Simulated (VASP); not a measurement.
# KI (Fm-3m) in VASP: a series of runs

One crystal, KI, is run at these levels: BLYP+D3(BJ); tasks: single point, relaxation of cell and atoms.

All numbers are computed with VASP 6.6.1; they aren't measurements. Logs are shortened: lines on timing, memory, paths and dates and some standing lists are left out, and cuts for length are marked.

**Experimental background.**

A printed reference work, monograph reports, for a bulk crystal of KI: band gap 6.32 eV.

The results are compared with them further down.

## (1) Starting point

It takes space group Fm-3m (No. 225, cubic). The conventional cell has a = 6.917 Å, b = 6.917 Å, c = 6.917 Å, α = 90.00°, β = 90.00°, γ = 90.00°. Around K (site symmetry m-3m) lie 6 I at 3.46 Å. I (site symmetry m-3m) has 6 K at 3.46 Å as nearest neighbours.

## (2) Single point, BLYP+D3(BJ)

The input, INCAR:

```
AGGAC = 1.0
AGGAX = 1.0
ALDAC = 0.0
ALDAX = 1.0
ALGO = Normal
EDIFF = 1E-6
ENCUT = 520
GGA = B5
ISIF = 2
ISMEAR = 0
IVDW = 12
LASPH = True
LCHARG = False
LREAL = False
LWAVE = False
NBANDS = 15
NELM = 60
PREC = Accurate
SIGMA = 0.02
VDW_A1 = 0.4298
VDW_A2 = 4.2359
VDW_S6 = 1.0
VDW_S8 = 2.6996
```

The input, KPOINTS:

```
k-points
0
Gamma
  6 6 6
```

The input, POSCAR:

```
KI
1.0
    0.0000000000      3.4585691253      3.4585691253
    3.4585691253      0.0000000000      3.4585691253
    3.4585691253      3.4585691253      0.0000000000
K I
1 1
Direct
    0.0000000000      0.0000000000      0.0000000000
    0.5000000000      0.5000000000      0.5000000000
```

Potentials or basis: VASP PAW PBE potentials, release 64 (K_sv, I).

On the command line:

```console
> cat potpaw_PBE.64/K_sv/POTCAR potpaw_PBE.64/I/POTCAR > POTCAR
> mpirun -np 1 vasp_std > vasp.out
```

OUTCAR:

```text
EDIFF = 1E-6
   ENCUT = 520
   GGA = B5
   ISIF = 2
   ISMEAR = 0
   IVDW = 12
   LASPH = True
   LREAL = False
   NELM = 60
   PREC = Accurate
 IVDW          = 12

 ion  position               nearest neighbor table
   1  0.000  0.000  0.000-   2 3.46   2 3.46   2 3.46   2 3.46   2 3.46   2 3.46
   2  0.500  0.500  0.500-   1 3.46   1 3.46   1 3.46   1 3.46   1 3.46   1 3.46

  LATTYP: Found a face centered cubic cell.
 ALAT       =     6.9171382506

  Lattice vectors:

 A1 = (   0.0000000000,   3.4585691253,   3.4585691253)
 A2 = (   3.4585691253,   0.0000000000,   3.4585691253)
 A3 = (   3.4585691253,   3.4585691253,   0.0000000000)

Analysis of symmetry for initial positions (statically):
=====================================================================
 Subroutine PRICEL returns:
 Original cell was already a primitive cell.

 Routine SETGRP: Setting up the symmetry group for a
 face centered cubic supercell.

 Subroutine GETGRP returns: Found 48 space group operations
 (whereof 48 operations were pure point group operations)
 out of a pool of 48 trial point group operations.

The static configuration has the point symmetry O_h .

Analysis of symmetry for dynamics (positions and initial velocities):
=====================================================================
 Subroutine PRICEL returns:
 Original cell was already a primitive cell.

 Routine SETGRP: Setting up the symmetry group for a
 face centered cubic supercell.

 Subroutine GETGRP returns: Found 48 space group operations
 (whereof 48 operations were pure point group operations)
 out of a pool of 48 trial point group operations.

The dynamic configuration has the point symmetry O_h .

 Subroutine INISYM returns: Found 48 space group operations
 (whereof 48 operations are pure point group operations),
 and found     1 'primitive' translations

----------------------------------------------------------------------------------------

                                     Primitive cell

  volume of cell :      82.7407

  direct lattice vectors                    reciprocal lattice vectors
     0.000000000  3.458569125  3.458569125    -0.144568456  0.144568456  0.144568456
     3.458569125  0.000000000  3.458569125     0.144568456 -0.144568456  0.144568456
     3.458569125  3.458569125  0.000000000     0.144568456  0.144568456 -0.144568456

  length of vectors
     4.891155363  4.891155363  4.891155363     0.250399912  0.250399912  0.250399912

  position of ions in fractional coordinates (direct lattice)
     0.000000000  0.000000000  0.000000000
     0.500000000  0.500000000  0.500000000

  ion indices of the primitive-cell ions
   primitive index   ion index
[... 79 lines left out ...]
   EFERMI =   0.00;   METHOD = LEGACY
   ISMEAR =     0;   SIGMA  =   0.02  broadening in eV -4-tet -1-fermi 0-gaus
   EFERMI_NEDOS =   21; number of points for ismear=-14 and -15
   IALGO  =     38    algorithm
   IMIX   =      4    mixing-type and parameters
     AMIX     =   0.40;   BMIX     =  1.00
     AMIX_MAG =   1.60;   BMIX_MAG =  1.00
  volume/ion in A,a.u.               =      41.37       279.18
  Fermi-wavevector in a.u.,A,eV,Ry     =   0.946691  1.788987 12.193872  0.896224
  Thomas-Fermi vector in A             =   2.074713
   LORBIT       =      0    0 simple, 1 ext, 2 COOP (PROOUT), +10 PAW based schemes
   GGA     = B5    functional components
   LHFCALC =     F    Hartree Fock is set to
   AEXX    =    0.0000 exact exchange contribution
   IVDW    =    12    specifies the selected vdW correction
   LEPSILON=     F    determine dielectric tensor
   LRPA    =     F    only Hartree local field effects (RPA)
 non-spin polarized calculation
 Gauss-broadening in eV      SIGMA  =   0.02
  energy-cutoff  :      520.00
  volume of cell :       82.74
 maximum number of plane-waves:      2252
   NGX = 19   NGY = 19   NGZ = 19

 number of electron      15.9999999 magnetization

 Free energy of the ion-electron system (eV)
  ---------------------------------------------------
  ext. energy  EPLUGINS =         0.00000000
  ---------------------------------------------------
  free energy    TOTEN  =        -5.00153010 eV

  energy without entropy =       -5.00153010  energy(sigma->0) =       -5.00153010

 E-fermi :   0.4027     XC(G=0):  -7.0594

 val. band max:        0.2797728155   @ k =   0.0000   0.0000   0.0000
 cond. band min:       4.4535743757   @ k =   0.0000   0.0000   0.0000
 fundamental gap:      4.1738015602
 Fermi energy:         0.4026614116

 k-point     1 :       0.0000    0.0000    0.0000
  band No.  band energies     occupation
      1     -28.1712      2.00000
      2     -11.7429      2.00000
      3     -11.7429      2.00000
      4     -11.7429      2.00000
      5     -10.3269      2.00000
      6       0.2798      2.00000
      7       0.2798      2.00000
      8       0.2798      2.00000
      9       4.4536      0.00000
     10       6.7055      0.00000
     11       6.7055      0.00000
     12       6.7055      0.00000
     13       7.4299      0.00000
     14       7.4299      0.00000
[... 257 lines left out ...]
      2     -11.8010      2.00000
      3     -11.7930      2.00000
      4     -11.7754      2.00000
      5     -10.0954      2.00000
      6      -0.6671      2.00000
      7      -0.3355      2.00000
      8      -0.3335      2.00000
      9       5.9457      0.00000
     10       6.7961      0.00000
     11       7.8442      0.00000
     12       8.7585      0.00000
     13       8.8433      0.00000
     14       9.8997      0.00000
     15      10.5658      0.00000

------------------------ aborting loop because EDIFF is reached ----------------------------------------

 Edisp (eV)   -1.15474

 E8    (eV) :    -0.8886

  FORCE on cell =-STRESS in cart. coord.  units (eV):
  Direction    XX          YY          ZZ          XY          YZ          ZX
  --------------------------------------------------------------------------------------
  -------------------------------------------------------------------------------------
  Total       0.03581     0.03581     0.03581    -0.00000    -0.00000     0.00000
  in kB       0.69338     0.69338     0.69338    -0.00000    -0.00000     0.00000
  external pressure =        0.69 kB  Pullay stress =        0.00 kB

 VOLUME and BASIS-vectors are now :
 -----------------------------------------------------------------------------
  energy-cutoff  :      520.00
  volume of cell :       82.74
      direct lattice vectors                 reciprocal lattice vectors
     0.000000000  3.458569125  3.458569125    -0.144568456  0.144568456  0.144568456
     3.458569125  0.000000000  3.458569125     0.144568456 -0.144568456  0.144568456
     3.458569125  3.458569125  0.000000000     0.144568456  0.144568456 -0.144568456

 POSITION                                       TOTAL-FORCE (eV/Angst)
 -----------------------------------------------------------------------------------
      0.00000      0.00000      0.00000         0.000000     -0.000000     -0.000000
      3.45857      3.45857      3.45857        -0.000000      0.000000      0.000000
 -----------------------------------------------------------------------------------
    total drift:                                0.000000      0.000000      0.000000

  FREE ENERGIE OF THE ION-ELECTRON SYSTEM (eV)
  ---------------------------------------------------
  free  energy   TOTEN  =        -6.1562683943 eV

  energy  without entropy=       -6.1562683943  energy(sigma->0) =       -6.15626839
```

stdout:

```text
POSCAR found type information on POSCAR K I
 POSCAR found :  2 types and       2 ions
 scaLAPACK will be used
 -----------------------------------------------------------------------------
|                                                                             |
|                                                                             |
|     You enforced a specific xc type in the INCAR file but a different       |
|     I HOPE YOU KNOW WHAT YOU ARE DOING!                                     |
|                                                                             |
 -----------------------------------------------------------------------------

 LDA part: xc-table for (Slater(with rela. corr.)+VWN5), standard interpolation
 POSCAR, INCAR and KPOINTS ok, starting setup
 FFT: planning ... GRIDC
 FFT: planning ... GRID_SOFT
 FFT: planning ... GRID
 WAVECAR not read
 entering main loop
```

Wall time 25 s (1 thread of Intel Xeon Platinum 8488C (Sapphire Rapids), shared host); peak memory 0.21 GiB.

Results:

| Item | Value |
| --- | --- |
| Free energy | -6.1563 eV |
| Pressure | 0.1 GPa |
| Band gap on the k mesh | 4.17 eV, direct |
| Dispersion energy per atom | -0.577 eV |

Caveat: the PAW data sets were made with another functional, which shifts forces and pressure a little; spin-orbit coupling is left out, which moves the levels of the heavy elements.

## (3) Relaxation of cell and atoms, BLYP+D3(BJ)

This run uses another cell than the first one, of 44.09 Å³/atom, 1.066 times its volume.

The input, INCAR:

```
SYSTEM = KI
AGGAC = 1.0 ; AGGAX = 1.0
ALDAC = 0.0 ; ALDAX = 1.0
ALGO = Normal ; EDIFF = 1E-6
EDIFFG = -0.005 ; ENCUT = 600
GGA = B5 ; IBRION = 2
ISIF = 3 ; ISMEAR = 0
IVDW = 12 ; LASPH = .TRUE.
LCHARG = .FALSE. ; LREAL = .FALSE.
LWAVE = .FALSE. ; NELM = 100
NSW = 80 ; PREC = Accurate
SIGMA = 0.02 ; VDW_A1 = 0.4298
VDW_A2 = 4.2359 ; VDW_S6 = 1.0
VDW_S8 = 2.6996
```

The input, KPOINTS:

```
k-points
0
G
  6 6 6
  0 0 0
```

The input, POSCAR:

```
KI
1.0
    0.0000000000      3.5327750000      3.5327750000
    3.5327750000      0.0000000000      3.5327750000
    3.5327750000      3.5327750000      0.0000000000
K I
1 1
Direct
    0.0000000000      0.0000000000      0.0000000000
    0.5000000000      0.5000000000      0.5000000000
```

Potentials or basis: VASP PAW PBE potentials, release 64 (K_sv, I).

On the command line:

```console
> cat potpaw_PBE.64/K_sv/POTCAR potpaw_PBE.64/I/POTCAR > POTCAR
> mpirun -np 1 vasp_std > vasp.out
```

It took 80 s on 1 thread of Intel Xeon Platinum 8488C (Sapphire Rapids), shared host; peak memory 0.25 GiB.

The run converged. Its results:

```
Free energy                            : -6.1566 eV
Relaxed volume                         : 41.61 Å³/atom
Relaxed cell                           : a = 4.901 Å, b = 4.901 Å, c = 4.901 Å, α = 60.00°, β = 60.00°, γ = 60.00°
Space group after relaxing (to 0.05 Å) : Fm-3m (No. 225)
Energy gained by relaxing              : 6.3 meV/atom
Ionic steps                            : 3
Pressure after relaxing                : 0.0 GPa
Band gap on the k mesh                 : 4.16 eV, direct
Dispersion energy per atom             : -0.574 eV
```

Step by step:
```
step  energy change (eV)  largest force (eV/Å)  pressure (GPa)  volume (Å³)
   1              0.0000                0.0000           -0.76        88.18
   2             -0.0096                0.0000           -0.40        85.56
   3             -0.0126                0.0000           -0.01        83.22
```

Final structure:
```cif
data_structure
_symmetry_space_group_name_H-M 'P 1'
_symmetry_Int_Tables_number 1
_cell_length_a 4.9006
_cell_length_b 4.9006
_cell_length_c 4.9006
_cell_angle_alpha 60.000
_cell_angle_beta 60.000
_cell_angle_gamma 60.000
_cell_volume 83.22
loop_
_atom_site_label
_atom_site_type_symbol
_atom_site_fract_x
_atom_site_fract_y
_atom_site_fract_z
_atom_site_occupancy
K1 K 0.00000 0.00000 0.00000 1
I1 I 0.50000 0.50000 0.50000 1
```

Levels at points of the mesh, in eV from the valence-band top:
```csv
k point,band 4,band 5,band 6,band 7,band 8,band 9,band 10,band 11,band 12
"(0.00, 0.00, 0.00)",-12.03,-10.60,0.00,0.00,0.00,4.16,6.43,6.43,6.43
"(0.50, 0.00, 0.00)",-12.03,-10.25,-1.45,-0.39,-0.39,5.69,7.89,8.28,8.28
"(0.50, 0.50, 0.00)",-12.05,-10.43,-1.07,-0.40,-0.40,4.88,5.86,8.05,8.77
```

Caveat: the PAW data sets were made with another functional, which shifts forces and pressure a little; spin-orbit coupling is left out, which moves the levels of the heavy elements. As with any semilocal functional, this BLYP gap is likely too small.

## (4) Against experiment

Step 2. A measured gap of KI is 6.32 eV (a printed reference work, monograph); the calculated 4.17 eV misses it by -2.15 eV. Spin-orbit coupling on I is left out. The value is that of BLYP+D3(BJ), without temperature or zero-point motion. Semilocal functionals fall short of measured gaps as a rule.
